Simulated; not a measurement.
# YbS (Fm-3m): from the first guess to the electronic structure, part 2 of 2

Task: find the zero-pressure cell of YbS (Fm-3m) and describe its electrons.

DFT PBE+U (U_eff = 6 eV on Yb 4f), scalar-relativistic, plane waves, PAW.

## Step 6: The electronic structure

Input file input.yaml:

```yaml
crystal:
  lattice:
    - [0.0, 2.8576479522, 2.8576479522]
    - [2.8576479522, 0.0, 2.8576479522]
    - [2.8576479522, 2.8576479522, 0.0]
  atoms:
    - { symbol: Yb, position: [0.5, 0.5, 0.5] }
    - { symbol: S, position: [0.0, 0.0, 0.0] }
basis:
  ecutwfc: 300
  ecutrho_ratio: 4
kpoints:
  mp_grid: { grid: [6, 6, 6] }
  band_path:
    path:
      - [[0.0, 0.0, 0.0], [0.5, 0.0, 0.5], [0.625, 0.25, 0.625]]
      - [[0.375, 0.375, 0.75], [0.0, 0.0, 0.0], [0.5, 0.5, 0.5], [0.5, 0.25, 0.75], [0.5, 0.0, 0.5]]
    npoints: 14
hamiltonian:
  xc: pbe
  hubbard: { sites: [{ species: Yb, l: f, u_eff: 6.0 }] }
scf:
  occupations: { method: gaussian, width: 0.05 }
  n_extra_bands: 12
output:
  forces: true
  stress: true
  eigenvalues: true
  populations: true
  hubbard: { sites: [{ species: Yb, l: f }] }
  dos: { projected: true, de: 0.02, nscf_kmesh: { grid: [9, 9, 9] } }
  bader: true
```

On the command line:

```console
> dft run input.yaml --threads 1 --pin off --max-ram 2560MiB --backend cpu --events-out ev --progress --plain --runs-dir out
```

What it wrote:

```text
Warning: basis.ecutwfc = 300 eV is below the records' recommended 420 eV, and the density's cutoff is lower with it unless basis.ecutrho_ratio is high enough to keep the records' density cutoff: compare with a run at a higher cutoff
Warning: basis.ecutrho_ratio = 4 (ecutrho = 1200 eV) is below the records' recommended 1680 eV
Warning: RAYON_NUM_THREADS=1 ignored (pool sized by the plan → 1); use --threads N
Yb: projections on atomic orbitals take those of the free atom [Kr 4d10] 4f14 5s2 5p6 5d0 6s2, of charge +0.00 (hamiltonian.pseudopotentials.projection_atoms); the dataset's partial waves leave at most 1.5e-4 of an orbital's norm unspanned inside its sphere
S: projections on atomic orbitals take those of the free atom [Ne] 3s2 3p4, of charge +0.00 (hamiltonian.pseudopotentials.projection_atoms); the dataset's partial waves leave at most 1.6e-7 of an orbital's norm unspanned inside its sphere
scf.n_extra_bands = 12 over 15 filled bands (N_el = 30.0): the run solves 27 bands
Engine: dft, x86_64-unknown-linux-gnu
Pseudopotentials: kind: paw
Pseudopotential: Yb, paw, valence charge 24, recommended cutoff 420 eV (normal), Yb.paw
Pseudopotential: S, paw, valence charge 6, recommended cutoff 420 eV (normal), S.paw
Functional definition: PBE
  parameter kappa = 0.804
  parameter beta = 0.06672455060314922
  exchange = pbe_x(kappa = kappa, mu = beta*pi^2/3)
  correlation = pbe_c(beta = beta)
Crystal: 2 atoms, lattice volume = 46.672 Å³
Basis set: ecut = 300 eV, 537 PW (Γ), exchange–correlation on 48×48×48 points (8 copies of the dense FFT grid, shifted against one another)
Bands: 27, of which v1, the nominal top of the filled ones, is band 15 counted from 1 (14 counted from 0)
Symmetry: 48 space group operations
Space group: Fm-3m (ITA 225), of the structure as read, at distance tolerance 3.6e-5 Å
k-points: 16 of 216
Non-local potential: Yb, projectors of the file, l = 0: 3, l = 1: 2, l = 2: 2, l = 3: 3
Non-local potential: S, projectors of the file, l = 0: 2, l = 1: 2, l = 2: 2
PAW form: soft (Blöchl's): semilocal exchange-correlation on the pseudo side does not see the compensation charge
PAW one-centre angular grid: Yb, 590 points (default); XC on 64 Gauss nodes
PAW one-centre angular grid: S, 110 points (default); XC on 64 Gauss nodes
Initial density: superposition of atomic densities (chi_scale 0.1, normalization cell)
Initial wavefunctions: pseudopotential atomic-orbital guess
Functional: x = pbe(κ = 0.804, μ = 0.2195149727645171), c = pbe(β = 0.06672455060314922)
SCF iter   1: F=—  HF=-14701.232041 eV  |F-HF|=—  |Δ(HF+E_count)|=         —  Δρ=5.32e-2  dr2=1.47e0  ethr=3.10e-3  ⟨swp⟩=5.5  Hψ=1921  notcnv=0  defer=7
preconditioner: auto → none  [insulator: Δε(μ)=1.956 eV  Ē_g=16.129 eV  σ=0.050 eV  W_gap=1.00  n_scr=14 (ndim 8)  ℏωp=28.8 eV  f_vac=0.000  D(μ)=0.00/eV (n_scr^D=0)  ε∞_Penn≈4.2]
SCF iter   2: F=—  HF=-14701.114271 eV  |F-HF|=—  |Δ(HF+E_count)|=   1.18e-1  Δρ=3.47e-2  dr2=3.93e-1  ethr=3.10e-3  ⟨swp⟩=2.1  Hψ=923  notcnv=0  defer=70
SCF iter   3: F=—  HF=-14700.975699 eV  |F-HF|=—  |Δ(HF+E_count)|=   1.39e-1  Δρ=2.29e-2  dr2=2.10e-1  ethr=1.31e-3  ⟨swp⟩=2.0  Hψ=922  notcnv=0  defer=70
SCF iter   4: F=—  HF=-14700.939053 eV  |F-HF|=—  |Δ(HF+E_count)|=   3.66e-2  Δρ=9.52e-3  dr2=3.72e-2  ethr=6.99e-4  ⟨swp⟩=3.0  Hψ=800  notcnv=0  defer=70
SCF iter   5: F=—  HF=-14700.939217 eV  |F-HF|=—  |Δ(HF+E_count)|=   1.65e-4  Δρ=9.41e-4  dr2=4.79e-4  ethr=1.24e-4  ⟨swp⟩=2.6  Hψ=668  notcnv=0  defer=70
SCF iter   6: F=—  HF=-14700.939469 eV  |F-HF|=—  |Δ(HF+E_count)|=   2.52e-4  Δρ=2.01e-4  dr2=1.75e-5  ethr=1.60e-6  ⟨swp⟩=2.1  Hψ=594  notcnv=0  defer=70
SCF iter   7: F=—  HF=-14700.939479 eV  |F-HF|=—  |Δ(HF+E_count)|=   9.65e-6  Δρ=1.79e-5  dr2=9.28e-8  ethr=3.33e-10  ⟨swp⟩=8.1  Hψ=2445  notcnv=0
SCF iter   8: F=-14700.939479 eV  HF=-14700.939479 eV  |F-HF|=5.73e-9  |Δ(HF+E_count)|=   1.52e-7  Δρ=3.16e-6  dr2=4.13e-9  ethr=3.09e-10  ⟨swp⟩=3.1  Hψ=1451  notcnv=0
SCF 1 converged in 8 iterations: F = -14700.939479 eV  dr2 = 4.13e-9
NSCF: frozen V_eff on 86 k-points
NSCF: frozen V_eff on 35 k-points
SCF converged after 8 iterations
Free energy (F): -14700.939479 eV
Harris-Foulkes:  -14700.939479 eV  (|F-HF|=5.73e-9)
Internal energy: -14700.939479 eV  (E = F + TS)
E sigma→0 (E₀):  -14700.939479 eV
Fermi energy:    10.847049 eV
--- Per-component energies (eV) ---
  E_band       = 29.026515
  E_kinetic    = 460.710047
  E_local      = -6414.955908  (includes V_loc(G=0)·N_el)
  E_nonlocal   = 594.964725
  E_hartree    = 2814.064662
  E_xc         = -260.643302
  E_vxc        = -291.161360  (∫ρ·V_xc dr)
  E_hubbard    = 0.134023  (on-site DFT+U / exact-exchange correction)
  E_vhub       = -41.597405  (the Hubbard potential's part of the band-sum identity)
  E_paw        = -7965.084191  (= ΣΔE_a)
  E_vpaw       = 92.943598  (= ΣTr[D̂ρ^β])
  E_aug_tail   = 0.000017  (compensation charges beyond the density's cutoff)
  E_ewald      = -3930.129553
  E_smearing   = -0.000000  (= −TS)
  E_closure    = 0.000000  (closes the sum)
  Σ components = -14700.939479   (vs F -14700.939479, Δ=0.00e0)
--- Forces (eV/Å), atoms counted from 1 ---
  atom   1  Yb     0.00000000    -0.00000000     0.00000000
  atom   2  S     -0.00000000     0.00000000    -0.00000000
  max |Σ_I F_I| component: 1.25e-28 eV/Å
--- Stress (GPa, compression-positive) ---
       -0.023712       0.000000      -0.000000
        0.000000      -0.023712      -0.000000
        0.000000       0.000000      -0.023712
  P = ⅓ Tr σ = -0.0237 GPa (-0.237 kbar)
--- Band table (eV; the first three rows and the last of 16) ---
  k-point 0: bands = ["-38.9931", "-11.4994", "-11.4994", "-11.4994", "-2.2934", "8.4891", "8.4891", "8.4891", "9.4786", "9.6134", "9.6134", "9.6134", "10.3011", "10.3011", "10.3011", "12.7355", "13.5987", "13.5987", "13.5987", "14.5735", "14.5735", "19.8855", "25.4002", "25.4002", "25.4002", "27.2123", "27.2123"]
  k-point 1: bands = ["-38.9918", "-11.5589", "-11.5042", "-11.5042", "-2.0692", "7.7104", "8.3390", "8.3390", "9.4904", "9.5851", "9.5851", "9.6135", "9.8691", "9.9907", "9.9907", "13.4103", "14.1272", "14.1272", "14.3881", "15.4857", "15.4857", "21.0717", "22.9762", "23.8649", "23.8649", "26.3324", "26.3324"]
  k-point 2: bands = ["-38.9890", "-11.6737", "-11.5138", "-11.5138", "-1.5838", "6.3678", "8.0022", "8.0022", "9.4997", "9.5349", "9.5349", "9.6150", "9.6491", "9.6702", "9.6702", "13.9598", "15.4649", "15.4649", "16.2523", "17.4806", "17.4806", "20.0941", "21.1547", "21.1547", "24.3188", "24.3188", "24.4246"]
  k-point 15: bands = ["-38.9858", "-11.6462", "-11.5945", "-11.5781", "-1.5251", "7.2799", "7.4985", "7.7625", "9.5385", "9.5645", "9.5659", "9.5898", "9.5927", "9.6343", "9.7312", "12.9779", "15.1766", "15.9013", "17.0962", "18.0229", "18.0641", "20.4086", "21.9841", "22.1173", "23.1835", "23.8506", "24.9981"]
Occupation matrices written to <dir>
--- Löwdin populations: 2 sites ---
  site symbol       q [e]
     0     Yb     23.7887
     1      S      6.1754
  spilling = 0.001198 (of n_electrons = 30.000000)
--- Bader charges: 2 sites ---
  site symbol  charge [e]  shift [e]
     0     Yb      1.4356     0.0000
     1      S     -1.4356     0.0000
  estimated error of the sums over rays = 3.4e-4 e
--- Occupation matrices: 1 shell (run DFT+U table (all-electron-ortho-atomic); ε = 3.53e-4) ---
  Yb0 f_4F: site group Oh (m-3m)
  Yb0 f_4F -      Tr n = 6.9776  λ = 0.996 0.996 0.996 0.998 0.998 0.998 0.998  [3× z3 0.33 (T1u 1.00) T1u(1.00) | 4× z(x2-y2) 0.25 (T2u 0.75) T2u(0.75)]
  Tr n, λ and their labels are of the run-group-symmetrised matrices; stabiliser: 96 of 96 elements of G0×{1,Θ} (closed), max defect 5.5e-15 at τ = 7.5e-5
```

It took 20 s on 1 thread of Intel Xeon Platinum 8259CL at 2.50GHz (Skylake/Cascade Lake), shared host; peak memory 0.37 GiB.

Result: volume 23.336 Å³/atom, pressure -0.02 GPa, gap on the mesh 1.09 eV.

Levels next to the Fermi level at the named points, in eV from the valence-band top:

| point | filled | empty |
| --- | --- | --- |
| Γ | 0.00 0.00 0.00 | 2.43 3.30 3.30 |
| X | -0.71 -0.36 -0.36 | 1.09 4.20 5.58 |
| U | -0.70 -0.70 -0.55 | 2.66 5.50 6.17 |
| K | -0.70 -0.70 -0.55 | 2.66 5.50 6.17 |
| L | -0.72 -0.69 -0.69 | 4.40 5.84 6.47 |
| W | -0.71 -0.70 -0.61 | 4.07 4.07 4.99 |

Highest filled and lowest empty level along the path:

| distance (1/Å) | highest filled (eV) | lowest empty (eV) |
| --- | --- | --- |
| 0.00 | 0.00 | 2.43 |
| 0.24 | -0.12 | 2.95 |
| 0.47 | -0.28 | 2.23 |
| 0.71 | -0.35 | 1.58 |
| 0.94 | -0.36 | 1.17 |
| 1.13 | -0.36 | 1.10 |
| 1.21 | -0.38 | 1.28 |
| 1.29 | -0.43 | 1.60 |
| 1.38 | -0.48 | 2.01 |
| 1.46 | -0.54 | 2.49 |
| 1.57 | -0.60 | 3.22 |
| 1.82 | -0.66 | 4.61 |
| 2.07 | -0.53 | 3.81 |
| 2.32 | -0.26 | 3.39 |
| 2.57 | -0.02 | 2.55 |
| 2.79 | -0.07 | 2.70 |
| 2.99 | -0.34 | 3.14 |
| 3.20 | -0.57 | 3.45 |
| 3.40 | -0.67 | 3.98 |
| 3.61 | -0.69 | 4.40 |
| 3.77 | -0.68 | 4.38 |
| 3.94 | -0.66 | 4.30 |
| 4.11 | -0.63 | 4.18 |
| 4.27 | -0.62 | 4.09 |
| 4.42 | -0.61 | 3.75 |
| 4.54 | -0.58 | 2.86 |
| 4.66 | -0.52 | 2.08 |
| 4.78 | -0.43 | 1.46 |
| 4.89 | -0.36 | 1.12 |

The density of states, summed over windows 1 eV wide (valence-band top at zero):

| from | to | total | Yb 4f | S 3p | Yb 5d |
| --- | --- | --- | --- | --- | --- |
| -7 | -6 | 0.00 | 0.00 | 0.00 | 0.00 |
| -6 | -5 | 0.00 | 0.00 | 0.00 | 0.00 |
| -5 | -4 | 0.27 | 0.00 | 0.16 | 0.08 |
| -4 | -3 | 1.62 | 0.03 | 1.11 | 0.28 |
| -3 | -2 | 3.91 | 0.33 | 2.91 | 0.60 |
| -2 | -1 | 0.19 | 0.06 | 0.12 | 0.01 |
| -1 | 0 | 14.00 | 13.53 | 0.32 | 0.12 |
| 0 | 1 | 0.00 | 0.00 | 0.00 | 0.00 |
| 1 | 2 | 0.15 | 0.00 | 0.01 | 0.13 |
| 2 | 3 | 0.56 | 0.01 | 0.05 | 0.45 |
| 3 | 4 | 1.29 | 0.01 | 0.10 | 0.89 |
| 4 | 5 | 1.51 | 0.00 | 0.09 | 0.88 |

The projection uses the shells of the potentials' files: it has no valence p orbitals on Yb, so such weight is missing from the shares.

The shells' filling, with natural orbitals sorted by occupation:

| shell | channel | electrons | over 0.8 | 0.2 to 0.8 | under 0.2 |
| --- | --- | --- | --- | --- | --- |
| Yb 4f (atom 1) | each spin | 6.98 | 7 | 0 | 0 |

## Step 7: What came out

What follows sums up all 2 parts. Changes of volume or cell count from the first structure of part 1.

| quantity | value |
| --- | --- |
| space group | Fm-3m (No. 225) |
| conventional cell | a = 5.715 Å, b = 5.715 Å, c = 5.715 Å, α = 90.00°, β = 90.00°, γ = 90.00° |
| volume | 23.336 Å³/atom |
| pressure | -0.02 GPa |
| gap | 1.09 eV on the path, indirect |
| Bader charges | Yb +1.44; S -1.44 e |

What this shows: From the first run shown, the volume went from 22.87 to 23.34 Å³/atom (+2.0 %) in 3 runs, where the pressure is zero within 0.02 GPa. The gap on the path is indirect, 1.09 eV, with the valence top at Γ and the conduction bottom at X; the top 0.5 eV of the valence band is led by Yb 4f (80 % of the projected weight), the lowest 1.5 eV of the conduction band by Yb 5d (89 % of the projected weight). The Bader partition leaves Yb most positive, at +1.44 e. A measured lattice constant a of YbS is 5.692 Å (a printed reference work, data compilation, original work of 1971); the calculated 5.715 Å misses it by +0.4 %. The calculation is for 0 K without zero-point motion. Spin–orbit coupling is left out, though the cell holds Yb; it splits the 4f levels.

These runs use a low cutoff (300 eV) and a coarse mesh on purpose, to show what cheap settings give: their numbers aren't properties of the material.
